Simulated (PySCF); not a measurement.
# SVWN5/STO-3G run of SbH3 (stibine)

Aim: the vertical ionisation energy of SbH3 (stibine) at SVWN5/STO-3G, from 2 runs. Input form: a Python script.

The calculation is run with PySCF 2.14.0.

12 further runs of the same task are left out: 1 that didn't finish, 11 set aside as unsound or not needed.

**What is known from experiment.**

The values are for the gas and come from reference works. The best established concern the shape of the molecule, a threefold-symmetric pyramid with bond angles close to 90°. Microwave spectroscopy gives an Sb–H bond length of 1.704 Å and an H–Sb–H angle of 91.6° [6]. Other compiled bond lengths are 1.7073 ± 0.0025 Å [5] and, as an effective ground-state (r₀) length, 1.71 Å [4]. Other compiled angles are 91.5° [9] and 91.7° [8]. Among these values the lengths span 0.006 Å and the angles 0.2°. The compiled rotational constant is 2.94 cm⁻¹ [4]. It fits this geometry if it refers to rotation about an axis perpendicular to the threefold axis; the constant about the threefold axis itself would be near 2.8 cm⁻¹.

The four fundamentals are equally well placed. Infrared/Raman spectroscopy of the gas puts the symmetric Sb–H stretch ν₁ at 1891 cm⁻¹ and the degenerate stretch ν₃ at 1894 cm⁻¹, so the two nearly coincide [12]. The same source gives 782 cm⁻¹ for the symmetric deformation ν₂ and 831 cm⁻¹ for the degenerate deformation ν₄ [12]. The compiled values 781.5 and 830.9 cm⁻¹ [10] are the same to within rounding. In SbD₃, ν₄ falls to 593 cm⁻¹ [11], lower by a factor of about 1.4, as expected for a motion carried almost wholly by the light atoms.

The first ionisation energy is 9.54 ± 0.03 eV [7], and the ultraviolet absorption has a maximum at 197 nm [13], or about 6.3 eV. The bond dissociation energy for H₂Sb–H is given as 288.3 kJ/mol [13]; the source heads it as a well depth, but it appears to be a dissociation enthalpy near 298 K. Against a static calculation, anharmonicity places the observed stretching fundamentals some 70 cm⁻¹ below the harmonic wavenumbers, and zero-point energy places the H₂Sb–H dissociation energy at 0 K roughly 20 kJ/mol below the well depth; the enthalpy at 298 K lies roughly 6 kJ/mol above the 0 K value.

The electric dipole moment is small. A compiled value of 0.116 D goes back to work of 1951 [15], and the 0.12 D given elsewhere [14] agrees with it to two figures.

The nuclear quadrupole coupling constants e²Qq are also old, from work of 1955. For SbH₃ they are 458.7 ± 0.8 MHz for ¹²¹Sb and 586.0 ± 0.8 MHz for ¹²³Sb [15]. For SbD₃ they are 465.4 ± 0.8 and 592.8 ± 0.8 MHz [15]. Deuteration thus raises the constant by nearly 7 MHz for either nucleus, well beyond the quoted uncertainties. In both species the ¹²³Sb constant is larger by rather more than a quarter, in keeping with the larger quadrupole moment of that nucleus.

The least settled quantity here is the enthalpy of formation of the gas from the elements. The compiled values of 34.681 kcal/mol at 298.15 K [1] and 145.11 kJ/mol [3] are the same figure in different units. Another compiled value at 298.15 K is 34 kcal/mol [2], lower by about 0.7 kcal/mol, which is more than rounding explains.

Sources

[1] a printed reference work, on standard thermochemical properties of inorganic compounds
[2] a printed reference work, on standard thermodynamic data of elements and inorganic compounds
[3] a printed reference work, on standard thermodynamic data of inorganic and small organic substances
[4] a printed reference work, on rotational constants and geometries of four-atomic molecules
[5] a printed reference work, on bonding and structure of organoarsenic and organoantimony compounds
[6] a printed reference work, on gas-phase molecular structures of inorganic molecules
[7] a printed reference work, on ionisation energies of gas-phase atoms and small molecules
[8] a printed reference work, on bond lengths and angles of gas-phase molecules
[9] a printed reference work, on XH stretching frequencies of simple hydrides
[10] a printed reference work, on vibrational frequencies and rotational constants of small molecules
[11] a printed reference work, on vibrational frequencies of pyramidal XH3 molecules
[12] a printed reference work, on spectroscopy and analysis of organoarsenic and related compounds
[13] a printed reference work, on structure and properties of AH3 type molecules
[14] a printed reference work, on dielectric and dipole properties of inorganic substances
[15] a printed reference work, on properties of arsenic, antimony and bismuth trihydrides

The runs below aren't set against these values.

### 1 The structure to begin with

SbH3: 4 atoms, total charge 0, spin state singlet. As SMILES, `[SbH3]`. Geometry: relaxed at PBE0-D4/def2-TZVP.

Bond lengths: Sb1–H2 1.707 Å, Sb1–H3 1.707 Å, Sb1–H4 1.707 Å. Angles: H2–Sb1–H3 91.4°, H2–Sb1–H4 91.4°, H3–Sb1–H4 91.4°.

### 2 A single-point energy at SVWN5/STO-3G

Input file run.py:

```python
from pyscf import gto, dft

mol = gto.M(
    atom='''
Sb     0.456300    -0.309800    -0.464500
H      0.843900     0.072200     1.153900
H     -1.039100    -0.984400     0.008900
H     -0.261000     1.221900    -0.698300
''',
    spin=0,
    max_memory=1860,
    verbose=4,
    charge=0,
    basis='sto-3g',
)

mf = dft.RKS(mol)
mf.xc = 'svwn'
mf.grids.level = 5
mf.conv_tol = 1e-10
mf.kernel()
if not mf.converged:
    mf = mf.newton().run(mf.mo_coeff, mf.mo_occ)

etot = mf.e_tot
print('E = %.10f Eh' % etot)
```

On the command line:

```console
$ OMP_NUM_THREADS=1 python run.py
```

Output:

```text
PySCF version 2.14.0

[INPUT] num. atoms = 4
[INPUT] num. electrons = 54
[INPUT] charge = 0
[INPUT] spin (= nelec alpha-beta = 2S) = 0
[INPUT] symmetry False subgroup None
[INPUT] Mole.unit = angstrom
[INPUT] Symbol           X                Y                Z      unit          X                Y                Z       unit  Magmom
[INPUT]  1 Sb     0.456300000000  -0.309800000000  -0.464500000000 AA    0.862282030639  -0.585437153390  -0.877777784860 Bohr   0.0
[INPUT]  2 H      0.843900000000   0.072200000000   1.153900000000 AA    1.594739876520   0.136438226194   2.180554975136 Bohr   0.0
[INPUT]  3 H     -1.039100000000  -0.984400000000   0.008900000000 AA   -1.963614416036  -1.860246397022   0.016818562509 Bohr   0.0
[INPUT]  4 H     -0.261000000000   1.221900000000  -0.698300000000 AA   -0.493218518511   2.309056351606  -1.319595752784 Bohr   0.0

nuclear repulsion = 48.0679193862251
number of shells = 14
number of NR pGTOs = 90
number of NR cGTOs = 30
basis = sto-3g
ecp = {}

******** <class 'pyscf.dft.rks.RKS'> ********
method = RKS
initial guess = minao
damping factor = 0
level_shift factor = 0
DIIS = <class 'pyscf.scf.diis.CDIIS'>
diis_start_cycle = 1
diis_space = 8
diis_damp = 0
SCF conv_tol = 1e-10
SCF conv_tol_grad = None
SCF max_cycles = 50
direct_scf = True
direct_scf_tol = 1e-13
XC library pyscf.dft.libxc version 7.0.0
    S. Lehtola, C. Steigemann, M. J.T. Oliveira, and M. A.L. Marques.,  SoftwareX 7, 1–5 (2018)
XC functionals = svwn
    P. A. M. Dirac.,  Math. Proc. Cambridge Philos. Soc. 26, 376 (1930)
    F. Bloch.,  Z. Phys. 57, 545 (1929)
    S. H. Vosko, L. Wilk, and M. Nusair.,  Can. J. Phys. 58, 1200 (1980)
radial grids:
    Treutler-Ahlrichs [JCP 102, 346 (1995); DOI:10.1063/1.469408] (M4) radial grids

becke partition: Becke, JCP 88, 2547 (1988); DOI:10.1063/1.454033
pruning grids: <function nwchem_prune>
grids dens level: 5
symmetrized grids: False
atomic radii adjust function: <function treutler_atomic_radii_adjust>
small_rho_cutoff = 0
Set gradient conv threshold to 1e-05
Initial guess from minao.
tot grids = 117624
init E= -6231.32082691802
  HOMO = -0.525690968330694  LUMO = -0.197428936043862  gap/eV = 8.93246
cycle= 1 E= -6249.20276971329  delta_E= -17.9  |g|= 0.423  |ddm|=  2.1
  HOMO = -0.0560064219049928  LUMO = 0.160438195678977  gap/eV = 5.88976
cycle= 2 E= -6249.21701168441  delta_E= -0.0142  |g|= 0.359  |ddm|= 1.72
  HOMO = -0.124978869438877  LUMO = 0.144963728053392  gap/eV = 7.34551
cycle= 3 E= -6249.29301028766  delta_E= -0.076  |g|= 0.0241  |ddm|= 0.911
  HOMO = -0.123156735000574  LUMO = 0.142841368769234  gap/eV = 7.23818
cycle= 4 E= -6249.29334536038  delta_E= -0.000335  |g|= 0.000873  |ddm|= 0.0535
  HOMO = -0.123194084207946  LUMO = 0.142657258236446  gap/eV = 7.23418
cycle= 5 E= -6249.29334577476  delta_E= -4.14e-07  |g|= 4.32e-05  |ddm|= 0.00194
  HOMO = -0.123190381087196  LUMO = 0.142653052279549  gap/eV = 7.23397
cycle= 6 E= -6249.29334577597  delta_E= -1.21e-09  |g|= 3.58e-06  |ddm|= 0.000104
  HOMO = -0.123190360980623  LUMO = 0.142653264789902  gap/eV = 7.23397
cycle= 7 E= -6249.29334577596  delta_E= 1e-11  |g|= 8.52e-07  |ddm|= 1.13e-05
  HOMO = -0.123190253287771  LUMO = 0.142653132723559  gap/eV = 7.23397
Extra cycle  E= -6249.29334577597  delta_E= -1e-11  |g|= 8.44e-07  |ddm|= 4.39e-06
converged SCF energy = -6249.29334577597
E = -6249.2933457760 Eh
```

It took 1.4 s on 1 thread of Arm Neoverse V2, shared host; peak memory 0.15 GiB.

### 3 The doublet cation

Input file calc.py:

```python
from pyscf import gto, dft

mol = gto.Mole()
mol.atom = [
    ('Sb', (0.456300, -0.309800, -0.464500)),
    ('H', (0.843900, 0.072200, 1.153900)),
    ('H', (-1.039100, -0.984400, 0.008900)),
    ('H', (-0.261000, 1.221900, -0.698300)),
]
mol.charge = 1
mol.verbose = 3
mol.basis = 'sto-3g'
mol.max_memory = 1860
mol.spin = 1
mol.build()

mf = dft.UKS(mol)
mf.xc = 'svwn'
mf.grids.level = 5
mf.conv_tol = 1e-10
mf.kernel()
if not mf.converged:
    mf = mf.newton().run(mf.mo_coeff, mf.mo_occ)

e_final = mf.e_tot
print('E = %.10f Eh' % e_final)
```

On the command line:

```console
$ OMP_NUM_THREADS=1 python calc.py
```

Output:

```text
converged SCF energy = -6249.01165033082  <S^2> = 0.75091195  2S+1 = 2.0009117
E = -6249.0116503308 Eh
```

It took 2.1 s on 1 thread of Arm Neoverse V2, shared host; peak memory 0.15 GiB.

### 4 Results

At SVWN5/STO-3G:

```
                                          quantity           value
                        singlet SbH3: total energy  -6249.29335 Eh
                       singlet SbH3: dipole moment          1.40 D
                         singlet SbH3: HOMO energy        -3.35 eV
                         singlet SbH3: LUMO energy         3.88 eV
                       singlet SbH3: HOMO–LUMO gap         7.23 eV
                      doublet cation: total energy  -6249.01165 Eh
doublet cation: HOMO energy (highest over α and β)       -13.22 eV
 doublet cation: LUMO energy (lowest over α and β)       -11.79 eV
                              doublet cation: ⟨S²⟩           0.751
vertical ionisation energy (to the doublet cation)        7.665 eV
```

In words: Removing an electron at fixed nuclei costs 7.67 eV (740 kJ/mol). The negative HOMO energy of the first species, 3.35 eV, lies 4.31 eV below that difference. In a minimal basis such a difference can be off by several eV, whatever the method. Relativity is left out (singlet SbH3) although the molecule holds a heavy atom. Mulliken charges (doublet cation) run from +0.08 on H2 to +0.75 on Sb1. Relativity is left out (doublet cation) although the molecule holds a heavy atom.
